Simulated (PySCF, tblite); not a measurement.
# ClF: fragmentation of the cation, part 2 of 2

tblite 0.8.0 and PySCF 2.14.0. Atoms count from 0.

## Step 15: Single point (ClF): wavefunction

Geometry: PBE0-D3(BJ)/def2-SVP.

Job settings and geometry (Å):

```
{"job": {"kind": "sp", "xc": "CCSD(T)", "basis": "aug-cc-pVTZ", "grid": 2}, "charge": 0, "multiplicity": 1}
F      0.819918     0.057142    -0.081105
Cl    -0.814408    -0.054607     0.052807
```

Level: wavefunction single point, frozen core, gas phase.

Log:

```text
final grid: 23352 points
cycle   1  E = -558.8777228481  dE =  1.740e-02  |g| = 3.544e-01  |ddm| = 1.866e+00
cycle   2  E = -558.8992632089  dE = -2.154e-02  |g| = 1.573e-01  |ddm| = 4.438e-01
cycle   3  E = -558.9028492216  dE = -3.586e-03  |g| = 4.531e-02  |ddm| = 1.565e-01
cycle   4  E = -558.9031938808  dE = -3.447e-04  |g| = 1.170e-02  |ddm| = 4.720e-02
cycle   5  E = -558.9032335612  dE = -3.968e-05  |g| = 1.710e-03  |ddm| = 1.367e-02
cycle   6  E = -558.9032348424  dE = -1.281e-06  |g| = 3.351e-04  |ddm| = 2.212e-03
cycle   7  E = -558.9032349184  dE = -7.603e-08  |g| = 1.099e-04  |ddm| = 7.192e-04
cycle   8  E = -558.9032349250  dE = -6.587e-09  |g| = 3.146e-05  |ddm| = 2.272e-04
converged SCF energy = -558.9032349250
E(HF, exact integrals) = -558.9033330992
E(MP2) = -559.3618146519
E(CCSD) = -559.3781562231
E(CCSD(T)) = -559.3966932621
T1 diagnostic = 0.0124
```

It took 16 s on 1 thread of Arm Neoverse V1, shared host; peak memory 0.67 GiB.

## Step 16: Single point (ClF+ (doublet)): wavefunction

Geometry: PBE0-D3(BJ)/def2-SVP, that of another charge or spin state.

Job settings and geometry (Å):

```
{"job": {"kind": "sp", "xc": "CCSD(T)", "basis": "aug-cc-pVTZ", "grid": 2}, "charge": 1, "multiplicity": 2}
F      0.819918     0.057142    -0.081105
Cl    -0.814408    -0.054607     0.052807
```

Level: wavefunction single point, frozen core, gas phase.

Log:

```text
final grid: 23352 points
cycle   1  E = -558.4531752769  dE = -4.574e-02  |g| = 9.772e-02  |ddm| = 5.974e-01
cycle   2  E = -558.4570703664  dE = -3.895e-03  |g| = 5.451e-02  |ddm| = 1.444e-01
cycle   3  E = -558.4583210396  dE = -1.251e-03  |g| = 2.206e-02  |ddm| = 6.329e-02
cycle   4  E = -558.4588362226  dE = -5.152e-04  |g| = 1.144e-02  |ddm| = 3.577e-02
cycle   5  E = -558.4591772705  dE = -3.410e-04  |g| = 6.388e-03  |ddm| = 3.847e-02
cycle   6  E = -558.4593204898  dE = -1.432e-04  |g| = 2.700e-03  |ddm| = 3.367e-02
cycle   7  E = -558.4593401344  dE = -1.964e-05  |g| = 1.959e-03  |ddm| = 1.066e-02
cycle   8  E = -558.4593521189  dE = -1.198e-05  |g| = 1.795e-03  |ddm| = 6.965e-03
cycle   9  E = -558.4593804959  dE = -2.838e-05  |g| = 1.455e-03  |ddm| = 1.876e-02
cycle  10  E = -558.4594222240  dE = -4.173e-05  |g| = 7.140e-04  |ddm| = 4.484e-02
cycle  11  E = -558.4594287002  dE = -6.476e-06  |g| = 2.597e-04  |ddm| = 1.873e-02
cycle  12  E = -558.4594293714  dE = -6.712e-07  |g| = 6.547e-05  |ddm| = 7.116e-03
cycle  13  E = -558.4594293844  dE = -1.299e-08  |g| = 2.370e-05  |ddm| = 8.549e-04
cycle  14  E = -558.4594293850  dE = -6.169e-10  |g| = 8.487e-06  |ddm| = 1.023e-04
converged SCF energy = -558.4594293850
E(HF, exact integrals) = -558.4595156115
E(MP2) = -558.8866322035
E(CCSD) = -558.9092007271
E(CCSD(T)) = -558.9289515415
T1 diagnostic = 0.0546
```

It took 83 s on 1 thread of Arm Neoverse V1, shared host; peak memory 3.1 GiB.

## Step 17: Single point (ClF): wavefunction

Geometry: PBE0-D3(BJ)/def2-SVP, that of another charge or spin state.

Job settings and geometry (Å):

```
{"job": {"kind": "sp", "xc": "CCSD(T)", "basis": "aug-cc-pVTZ", "grid": 2}, "charge": 0, "multiplicity": 1}
F      0.778172     0.043980    -0.077875
Cl    -0.767149    -0.038909     0.021280
```

Level: wavefunction single point, frozen core, gas phase.

Log:

```text
final grid: 23352 points
cycle   1  E = -558.8783635826  dE =  1.973e-01  |g| = 3.599e-01  |ddm| = 1.891e+00
cycle   2  E = -558.9010523346  dE = -2.269e-02  |g| = 1.302e-01  |ddm| = 4.026e-01
cycle   3  E = -558.9036550701  dE = -2.603e-03  |g| = 3.503e-02  |ddm| = 1.195e-01
cycle   4  E = -558.9039012026  dE = -2.461e-04  |g| = 1.251e-02  |ddm| = 4.024e-02
cycle   5  E = -558.9039435284  dE = -4.233e-05  |g| = 2.317e-03  |ddm| = 1.386e-02
cycle   6  E = -558.9039461674  dE = -2.639e-06  |g| = 6.556e-04  |ddm| = 3.397e-03
cycle   7  E = -558.9039464884  dE = -3.210e-07  |g| = 1.909e-04  |ddm| = 1.688e-03
cycle   8  E = -558.9039465118  dE = -2.343e-08  |g| = 2.959e-05  |ddm| = 5.475e-04
cycle   9  E = -558.9039465124  dE = -5.455e-10  |g| = 2.770e-06  |ddm| = 8.332e-05
converged SCF energy = -558.9039465124
E(HF, exact integrals) = -558.9040483123
E(MP2) = -559.3570037105
E(CCSD) = -559.3738463706
E(CCSD(T)) = -559.3912260137
T1 diagnostic = 0.0114
```

Run time: 16 s. Hardware: 1 thread of Arm Neoverse V1, shared host; peak memory 0.67 GiB.

## Step 18: Single point (ClF+ (doublet), F[Cl+]): wavefunction

Geometry: PBE0-D3(BJ)/def2-SVP.

Job settings and geometry (Å):

```
{"job": {"kind": "sp", "xc": "CCSD(T)", "basis": "aug-cc-pVTZ", "grid": 2}, "charge": 1, "multiplicity": 2}
F      0.778172     0.043980    -0.077875
Cl    -0.767149    -0.038909     0.021280
```

With the program's defaults for keys left out, this is: wavefunction single point, frozen core, gas phase.

Log:

```text
final grid: 23352 points
cycle   1  E = -558.4663651549  dE = -4.484e-02  |g| = 8.975e-02  |ddm| = 5.906e-01
cycle   2  E = -558.4696783154  dE = -3.313e-03  |g| = 3.662e-02  |ddm| = 1.279e-01
cycle   3  E = -558.4703214754  dE = -6.432e-04  |g| = 1.721e-02  |ddm| = 4.553e-02
cycle   4  E = -558.4705804808  dE = -2.590e-04  |g| = 9.081e-03  |ddm| = 2.670e-02
cycle   5  E = -558.4707231791  dE = -1.427e-04  |g| = 4.424e-03  |ddm| = 2.350e-02
cycle   6  E = -558.4707853113  dE = -6.213e-05  |g| = 1.753e-03  |ddm| = 2.037e-02
cycle   7  E = -558.4707928447  dE = -7.533e-06  |g| = 4.680e-04  |ddm| = 8.340e-03
cycle   8  E = -558.4707932416  dE = -3.969e-07  |g| = 1.853e-04  |ddm| = 1.805e-03
cycle   9  E = -558.4707933146  dE = -7.302e-08  |g| = 9.334e-05  |ddm| = 6.329e-04
cycle  10  E = -558.4707933370  dE = -2.242e-08  |g| = 6.332e-05  |ddm| = 3.384e-04
cycle  11  E = -558.4707933545  dE = -1.747e-08  |g| = 3.526e-05  |ddm| = 4.189e-04
cycle  12  E = -558.4707933603  dE = -5.796e-09  |g| = 1.556e-05  |ddm| = 3.002e-04
converged SCF energy = -558.4707933603
E(HF, exact integrals) = -558.4708885848
E(MP2) = -558.8954901667
E(CCSD) = -558.9154627933
E(CCSD(T)) = -558.9338756432
T1 diagnostic = 0.0434
```

It took 80 s on 1 thread of Arm Neoverse V1, shared host; peak memory 3.2 GiB.

## Step 19: Fragmentation of the cation: CCSD(T)/aug-cc-pVTZ

This step combines the energies above: geometries from PBE0-D3(BJ)/def2-SVP, zero-point and thermal terms from PBE0-D3(BJ)/def2-SVP.

Job settings and geometry (Å):

```
{"job": {"kind": "ms", "cap": 5, "geom": {"xc": "PBE0", "basis": "def2-SVP", "d3": "d3bj", "grid": 1}, "hess": 1, "level": {"xc": "CCSD(T)", "basis": "aug-cc-pVTZ"}}, "charge": 0, "multiplicity": 1}
F      0.819918     0.057142    -0.081105
Cl    -0.814408    -0.054607     0.052807
```

Log:

```text
fragmentation thresholds of the radical cation, CCSD(T)/aug-cc-pVTZ // PBE0-D3(BJ)/def2-SVP
```

Run time: 3.3 min. Hardware: 1 thread of Arm Neoverse V1, shared host; peak memory 3.2 GiB.

Key values:

```csv
quantity,value
vertical ionisation,12.73 eV
adiabatic ionisation,12.60 eV
```

No fragmentation channel was computed in this job.

## Step 20: Single point (ClF): wavefunction

Geometry: PBE0-D3(BJ)/def2-SVP.

Job settings and geometry (Å):

```
{"job": {"kind": "sp", "xc": "MP2", "basis": "aug-cc-pVTZ", "grid": 2}, "charge": 0, "multiplicity": 1}
F      0.819918     0.057142    -0.081105
Cl    -0.814408    -0.054607     0.052807
```

With the program's defaults for keys left out, this is: wavefunction single point, frozen core, gas phase.

Log:

```text
final grid: 23352 points
cycle   1  E = -558.8777228481  dE =  1.740e-02  |g| = 3.544e-01  |ddm| = 1.866e+00
cycle   2  E = -558.8992632089  dE = -2.154e-02  |g| = 1.573e-01  |ddm| = 4.438e-01
cycle   3  E = -558.9028492216  dE = -3.586e-03  |g| = 4.531e-02  |ddm| = 1.565e-01
cycle   4  E = -558.9031938808  dE = -3.447e-04  |g| = 1.170e-02  |ddm| = 4.720e-02
cycle   5  E = -558.9032335612  dE = -3.968e-05  |g| = 1.710e-03  |ddm| = 1.367e-02
cycle   6  E = -558.9032348424  dE = -1.281e-06  |g| = 3.351e-04  |ddm| = 2.212e-03
cycle   7  E = -558.9032349184  dE = -7.603e-08  |g| = 1.099e-04  |ddm| = 7.192e-04
cycle   8  E = -558.9032349250  dE = -6.587e-09  |g| = 3.146e-05  |ddm| = 2.272e-04
converged SCF energy = -558.9032349250
E(HF, exact integrals) = -558.9033330992
E(MP2) = -559.3618142906
```

It took 1.2 s on 1 thread of Arm Neoverse V1, shared host; peak memory 0.47 GiB.

## Step 21: Single point (ClF+ (doublet)): wavefunction

Geometry: PBE0-D3(BJ)/def2-SVP, that of another charge or spin state.

Job settings and geometry (Å):

```
{"job": {"kind": "sp", "xc": "MP2", "basis": "aug-cc-pVTZ", "grid": 2}, "charge": 1, "multiplicity": 2}
F      0.819918     0.057142    -0.081105
Cl    -0.814408    -0.054607     0.052807
```

With the program's defaults for keys left out, this is: wavefunction single point, frozen core, gas phase.

Log:

```text
final grid: 23352 points
cycle   1  E = -558.4531752769  dE = -4.574e-02  |g| = 9.772e-02  |ddm| = 5.974e-01
cycle   2  E = -558.4570703664  dE = -3.895e-03  |g| = 5.451e-02  |ddm| = 1.444e-01
cycle   3  E = -558.4583210396  dE = -1.251e-03  |g| = 2.206e-02  |ddm| = 6.329e-02
cycle   4  E = -558.4588362226  dE = -5.152e-04  |g| = 1.144e-02  |ddm| = 3.577e-02
cycle   5  E = -558.4591772705  dE = -3.410e-04  |g| = 6.388e-03  |ddm| = 3.847e-02
cycle   6  E = -558.4593204898  dE = -1.432e-04  |g| = 2.700e-03  |ddm| = 3.367e-02
cycle   7  E = -558.4593401344  dE = -1.964e-05  |g| = 1.959e-03  |ddm| = 1.066e-02
cycle   8  E = -558.4593521189  dE = -1.198e-05  |g| = 1.795e-03  |ddm| = 6.965e-03
cycle   9  E = -558.4593804959  dE = -2.838e-05  |g| = 1.455e-03  |ddm| = 1.876e-02
cycle  10  E = -558.4594222240  dE = -4.173e-05  |g| = 7.140e-04  |ddm| = 4.484e-02
cycle  11  E = -558.4594287002  dE = -6.476e-06  |g| = 2.597e-04  |ddm| = 1.873e-02
cycle  12  E = -558.4594293714  dE = -6.712e-07  |g| = 6.547e-05  |ddm| = 7.116e-03
cycle  13  E = -558.4594293844  dE = -1.299e-08  |g| = 2.370e-05  |ddm| = 8.549e-04
cycle  14  E = -558.4594293850  dE = -6.169e-10  |g| = 8.487e-06  |ddm| = 1.023e-04
converged SCF energy = -558.4594293850
E(HF, exact integrals) = -558.4595156115
E(MP2) = -558.8866314734
```

Wall time 2.1 s (1 thread of Arm Neoverse V1, shared host); peak memory 0.47 GiB.

## Step 22: Single point (ClF): wavefunction

Geometry: PBE0-D3(BJ)/def2-SVP, that of another charge or spin state.

Job settings and geometry (Å):

```
{"job": {"kind": "sp", "xc": "MP2", "basis": "aug-cc-pVTZ", "grid": 2}, "charge": 0, "multiplicity": 1}
F      0.778172     0.043980    -0.077875
Cl    -0.767149    -0.038909     0.021280
```

With the program's defaults for keys left out, this is: wavefunction single point, frozen core, gas phase.

Log:

```text
final grid: 23352 points
cycle   1  E = -558.8783635826  dE =  1.973e-01  |g| = 3.599e-01  |ddm| = 1.891e+00
cycle   2  E = -558.9010523346  dE = -2.269e-02  |g| = 1.302e-01  |ddm| = 4.026e-01
cycle   3  E = -558.9036550701  dE = -2.603e-03  |g| = 3.503e-02  |ddm| = 1.195e-01
cycle   4  E = -558.9039012026  dE = -2.461e-04  |g| = 1.251e-02  |ddm| = 4.024e-02
cycle   5  E = -558.9039435284  dE = -4.233e-05  |g| = 2.317e-03  |ddm| = 1.386e-02
cycle   6  E = -558.9039461674  dE = -2.639e-06  |g| = 6.556e-04  |ddm| = 3.397e-03
cycle   7  E = -558.9039464884  dE = -3.210e-07  |g| = 1.909e-04  |ddm| = 1.688e-03
cycle   8  E = -558.9039465118  dE = -2.343e-08  |g| = 2.959e-05  |ddm| = 5.475e-04
cycle   9  E = -558.9039465124  dE = -5.455e-10  |g| = 2.770e-06  |ddm| = 8.332e-05
converged SCF energy = -558.9039465124
E(HF, exact integrals) = -558.9040483123
E(MP2) = -559.3570035230
```

Wall time 1.3 s (1 thread of Arm Neoverse V1, shared host); peak memory 0.47 GiB.

## Step 23: Single point (ClF+ (doublet), F[Cl+]): wavefunction

Geometry: PBE0-D3(BJ)/def2-SVP.

Job settings and geometry (Å):

```
{"job": {"kind": "sp", "xc": "MP2", "basis": "aug-cc-pVTZ", "grid": 2}, "charge": 1, "multiplicity": 2}
F      0.778172     0.043980    -0.077875
Cl    -0.767149    -0.038909     0.021280
```

With the program's defaults for keys left out, this is: wavefunction single point, frozen core, gas phase.

Log:

```text
final grid: 23352 points
cycle   1  E = -558.4663651549  dE = -4.484e-02  |g| = 8.975e-02  |ddm| = 5.906e-01
cycle   2  E = -558.4696783154  dE = -3.313e-03  |g| = 3.662e-02  |ddm| = 1.279e-01
cycle   3  E = -558.4703214754  dE = -6.432e-04  |g| = 1.721e-02  |ddm| = 4.553e-02
cycle   4  E = -558.4705804808  dE = -2.590e-04  |g| = 9.081e-03  |ddm| = 2.670e-02
cycle   5  E = -558.4707231791  dE = -1.427e-04  |g| = 4.424e-03  |ddm| = 2.350e-02
cycle   6  E = -558.4707853113  dE = -6.213e-05  |g| = 1.753e-03  |ddm| = 2.037e-02
cycle   7  E = -558.4707928447  dE = -7.533e-06  |g| = 4.680e-04  |ddm| = 8.340e-03
cycle   8  E = -558.4707932416  dE = -3.969e-07  |g| = 1.853e-04  |ddm| = 1.805e-03
cycle   9  E = -558.4707933146  dE = -7.302e-08  |g| = 9.334e-05  |ddm| = 6.329e-04
cycle  10  E = -558.4707933370  dE = -2.242e-08  |g| = 6.332e-05  |ddm| = 3.384e-04
cycle  11  E = -558.4707933545  dE = -1.747e-08  |g| = 3.526e-05  |ddm| = 4.189e-04
cycle  12  E = -558.4707933603  dE = -5.796e-09  |g| = 1.556e-05  |ddm| = 3.002e-04
converged SCF energy = -558.4707933603
E(HF, exact integrals) = -558.4708885848
E(MP2) = -558.8954895872
```

Run time: 2.1 s. Hardware: 1 thread of Arm Neoverse V1, shared host; peak memory 0.47 GiB.

## Step 24: Fragmentation of the cation: MP2/aug-cc-pVTZ

This step combines the energies above: geometries from PBE0-D3(BJ)/def2-SVP, zero-point and thermal terms from PBE0-D3(BJ)/def2-SVP.

Job settings and geometry (Å):

```
{"job": {"kind": "ms", "cap": 5, "geom": {"xc": "PBE0", "basis": "def2-SVP", "d3": "d3bj", "grid": 1}, "hess": 1, "level": {"xc": "MP2", "basis": "aug-cc-pVTZ"}}, "charge": 0, "multiplicity": 1}
F      0.819918     0.057142    -0.081105
Cl    -0.814408    -0.054607     0.052807
```

Log:

```text
fragmentation thresholds of the radical cation, MP2/aug-cc-pVTZ // PBE0-D3(BJ)/def2-SVP
```

Run time: 6.9 s. Hardware: 1 thread of Arm Neoverse V1, shared host; peak memory 0.47 GiB.

From this job:

```csv
quantity,value
vertical ionisation,12.93 eV
adiabatic ionisation,12.70 eV
```

No fragmentation channel was computed in this job.

## Step 25: Single point (ClF): HF/aug-cc-pVTZ

Geometry: PBE0-D3(BJ)/def2-SVP.

Job settings and geometry (Å):

```
{"job": {"kind": "sp", "xc": "HF", "basis": "aug-cc-pVTZ", "grid": 2}, "charge": 0, "multiplicity": 1}
F      0.819918     0.057142    -0.081105
Cl    -0.814408    -0.054607     0.052807
```

Log:

```text
final grid: 23352 points
cycle   1  E = -558.8777228481  dE =  1.740e-02  |g| = 3.544e-01  |ddm| = 1.866e+00
cycle   2  E = -558.8992632089  dE = -2.154e-02  |g| = 1.573e-01  |ddm| = 4.438e-01
cycle   3  E = -558.9028492216  dE = -3.586e-03  |g| = 4.531e-02  |ddm| = 1.565e-01
cycle   4  E = -558.9031938808  dE = -3.447e-04  |g| = 1.170e-02  |ddm| = 4.720e-02
cycle   5  E = -558.9032335612  dE = -3.968e-05  |g| = 1.710e-03  |ddm| = 1.367e-02
cycle   6  E = -558.9032348424  dE = -1.281e-06  |g| = 3.351e-04  |ddm| = 2.212e-03
cycle   7  E = -558.9032349184  dE = -7.603e-08  |g| = 1.099e-04  |ddm| = 7.192e-04
cycle   8  E = -558.9032349250  dE = -6.587e-09  |g| = 3.146e-05  |ddm| = 2.272e-04
converged SCF energy = -558.9032349250
```

Wall time 0.21 s (1 thread of Arm Neoverse V1, shared host).

## Step 26: Single point (ClF+ (doublet)): HF/aug-cc-pVTZ

Geometry: PBE0-D3(BJ)/def2-SVP, that of another charge or spin state.

Job settings and geometry (Å):

```
{"job": {"kind": "sp", "xc": "HF", "basis": "aug-cc-pVTZ", "grid": 2}, "charge": 1, "multiplicity": 2}
F      0.819918     0.057142    -0.081105
Cl    -0.814408    -0.054607     0.052807
```

Log:

```text
final grid: 23352 points
cycle   1  E = -558.4531752769  dE = -4.574e-02  |g| = 9.772e-02  |ddm| = 5.974e-01
cycle   2  E = -558.4570703664  dE = -3.895e-03  |g| = 5.451e-02  |ddm| = 1.444e-01
cycle   3  E = -558.4583210396  dE = -1.251e-03  |g| = 2.206e-02  |ddm| = 6.329e-02
cycle   4  E = -558.4588362226  dE = -5.152e-04  |g| = 1.144e-02  |ddm| = 3.577e-02
cycle   5  E = -558.4591772705  dE = -3.410e-04  |g| = 6.388e-03  |ddm| = 3.847e-02
cycle   6  E = -558.4593204898  dE = -1.432e-04  |g| = 2.700e-03  |ddm| = 3.367e-02
cycle   7  E = -558.4593401344  dE = -1.964e-05  |g| = 1.959e-03  |ddm| = 1.066e-02
cycle   8  E = -558.4593521189  dE = -1.198e-05  |g| = 1.795e-03  |ddm| = 6.965e-03
cycle   9  E = -558.4593804959  dE = -2.838e-05  |g| = 1.455e-03  |ddm| = 1.876e-02
cycle  10  E = -558.4594222240  dE = -4.173e-05  |g| = 7.140e-04  |ddm| = 4.484e-02
cycle  11  E = -558.4594287002  dE = -6.476e-06  |g| = 2.597e-04  |ddm| = 1.873e-02
cycle  12  E = -558.4594293714  dE = -6.712e-07  |g| = 6.547e-05  |ddm| = 7.116e-03
cycle  13  E = -558.4594293844  dE = -1.299e-08  |g| = 2.370e-05  |ddm| = 8.549e-04
cycle  14  E = -558.4594293850  dE = -6.169e-10  |g| = 8.487e-06  |ddm| = 1.023e-04
converged SCF energy = -558.4594293850
```

Wall time 0.37 s (1 thread of Arm Neoverse V1, shared host).

## Step 27: Single point (ClF): HF/aug-cc-pVTZ

Geometry: PBE0-D3(BJ)/def2-SVP, that of another charge or spin state.

Job settings and geometry (Å):

```
{"job": {"kind": "sp", "xc": "HF", "basis": "aug-cc-pVTZ", "grid": 2}, "charge": 0, "multiplicity": 1}
F      0.778172     0.043980    -0.077875
Cl    -0.767149    -0.038909     0.021280
```

Log:

```text
final grid: 23352 points
cycle   1  E = -558.8783635826  dE =  1.973e-01  |g| = 3.599e-01  |ddm| = 1.891e+00
cycle   2  E = -558.9010523346  dE = -2.269e-02  |g| = 1.302e-01  |ddm| = 4.026e-01
cycle   3  E = -558.9036550701  dE = -2.603e-03  |g| = 3.503e-02  |ddm| = 1.195e-01
cycle   4  E = -558.9039012026  dE = -2.461e-04  |g| = 1.251e-02  |ddm| = 4.024e-02
cycle   5  E = -558.9039435284  dE = -4.233e-05  |g| = 2.317e-03  |ddm| = 1.386e-02
cycle   6  E = -558.9039461674  dE = -2.639e-06  |g| = 6.556e-04  |ddm| = 3.397e-03
cycle   7  E = -558.9039464884  dE = -3.210e-07  |g| = 1.909e-04  |ddm| = 1.688e-03
cycle   8  E = -558.9039465118  dE = -2.343e-08  |g| = 2.959e-05  |ddm| = 5.475e-04
cycle   9  E = -558.9039465124  dE = -5.455e-10  |g| = 2.770e-06  |ddm| = 8.332e-05
converged SCF energy = -558.9039465124
```

Run time: 0.22 s. Hardware: 1 thread of Arm Neoverse V1, shared host.

## Step 28: Single point (ClF+ (doublet), F[Cl+]): HF/aug-cc-pVTZ

Geometry: PBE0-D3(BJ)/def2-SVP.

Job settings and geometry (Å):

```
{"job": {"kind": "sp", "xc": "HF", "basis": "aug-cc-pVTZ", "grid": 2}, "charge": 1, "multiplicity": 2}
F      0.778172     0.043980    -0.077875
Cl    -0.767149    -0.038909     0.021280
```

Log:

```text
final grid: 23352 points
cycle   1  E = -558.4663651549  dE = -4.484e-02  |g| = 8.975e-02  |ddm| = 5.906e-01
cycle   2  E = -558.4696783154  dE = -3.313e-03  |g| = 3.662e-02  |ddm| = 1.279e-01
cycle   3  E = -558.4703214754  dE = -6.432e-04  |g| = 1.721e-02  |ddm| = 4.553e-02
cycle   4  E = -558.4705804808  dE = -2.590e-04  |g| = 9.081e-03  |ddm| = 2.670e-02
cycle   5  E = -558.4707231791  dE = -1.427e-04  |g| = 4.424e-03  |ddm| = 2.350e-02
cycle   6  E = -558.4707853113  dE = -6.213e-05  |g| = 1.753e-03  |ddm| = 2.037e-02
cycle   7  E = -558.4707928447  dE = -7.533e-06  |g| = 4.680e-04  |ddm| = 8.340e-03
cycle   8  E = -558.4707932416  dE = -3.969e-07  |g| = 1.853e-04  |ddm| = 1.805e-03
cycle   9  E = -558.4707933146  dE = -7.302e-08  |g| = 9.334e-05  |ddm| = 6.329e-04
cycle  10  E = -558.4707933370  dE = -2.242e-08  |g| = 6.332e-05  |ddm| = 3.384e-04
cycle  11  E = -558.4707933545  dE = -1.747e-08  |g| = 3.526e-05  |ddm| = 4.189e-04
cycle  12  E = -558.4707933603  dE = -5.796e-09  |g| = 1.556e-05  |ddm| = 3.002e-04
converged SCF energy = -558.4707933603
```

Run time: 0.33 s. Hardware: 1 thread of Arm Neoverse V1, shared host.

## Step 29: Fragmentation of the cation: HF/aug-cc-pVTZ

This step combines the energies above: geometries from PBE0-D3(BJ)/def2-SVP, zero-point and thermal terms from PBE0-D3(BJ)/def2-SVP.

Job settings and geometry (Å):

```
{"job": {"kind": "ms", "cap": 5, "geom": {"xc": "PBE0", "basis": "def2-SVP", "d3": "d3bj", "grid": 1}, "hess": 1, "level": {"xc": "HF", "basis": "aug-cc-pVTZ"}}, "charge": 0, "multiplicity": 1}
F      0.819918     0.057142    -0.081105
Cl    -0.814408    -0.054607     0.052807
```

Log:

```text
fragmentation thresholds of the radical cation, HF/aug-cc-pVTZ // PBE0-D3(BJ)/def2-SVP
```

It took 1.2 s on 1 thread of Arm Neoverse V1, shared host.

From this job:

```csv
quantity,value
vertical ionisation,12.08 eV
adiabatic ionisation,11.78 eV
```

No fragmentation channel was computed in this job.

## Step 30: What came out

What follows sums up all 2 parts.

| quantity | value |
| --- | --- |
| strongest single infrared mode (GFN2-xTB) | 664 cm⁻¹, 75 km/mol |
| zero-point energy (GFN2-xTB) | 0.9 kcal/mol |
| point group | Cinfv |
| rotational constants (main isotopes) | 15.20, 15.20 GHz |
| vertical ionisation (step 14, PBE0-D3(BJ)/def2-TZVP) | 12.71 eV |
| adiabatic ionisation (step 14, PBE0-D3(BJ)/def2-TZVP) | 12.48 eV |
| vertical ionisation (step 19, CCSD(T)/aug-cc-pVTZ) | 12.73 eV |
| adiabatic ionisation (step 19, CCSD(T)/aug-cc-pVTZ) | 12.60 eV |
| vertical ionisation (step 24, MP2/aug-cc-pVTZ) | 12.93 eV |
| adiabatic ionisation (step 24, MP2/aug-cc-pVTZ) | 12.70 eV |
| vertical ionisation (step 29, HF/aug-cc-pVTZ) | 12.08 eV |
| adiabatic ionisation (step 29, HF/aug-cc-pVTZ) | 11.78 eV |

What this shows: The one mode is real. Unscaled tight-binding wavenumbers are off by several per cent, some by more. Its intensities can rank the bands wrongly. Over 3 steps the energy fell by 0.018 eV; of the close pairs, F0–Cl1 changed most, 1.682 to 1.644 Å (PBE0/def2-SVP). Hartree-Fock lacks correlation, so its bond and fragment energies are far off.

Measured vertical value: 12.77 eV (NIST CCCBDB values in ase.data.cccbdb_ip); the calculated vertical value at PBE0-D3(BJ)/def2-TZVP, 12.71 eV, differs by -0.06 eV.

Measured adiabatic value: 12.66 eV (NIST CCCBDB values in ase.data.cccbdb_ip); the calculated adiabatic value at PBE0-D3(BJ)/def2-TZVP, 12.48 eV, differs by -0.18 eV.
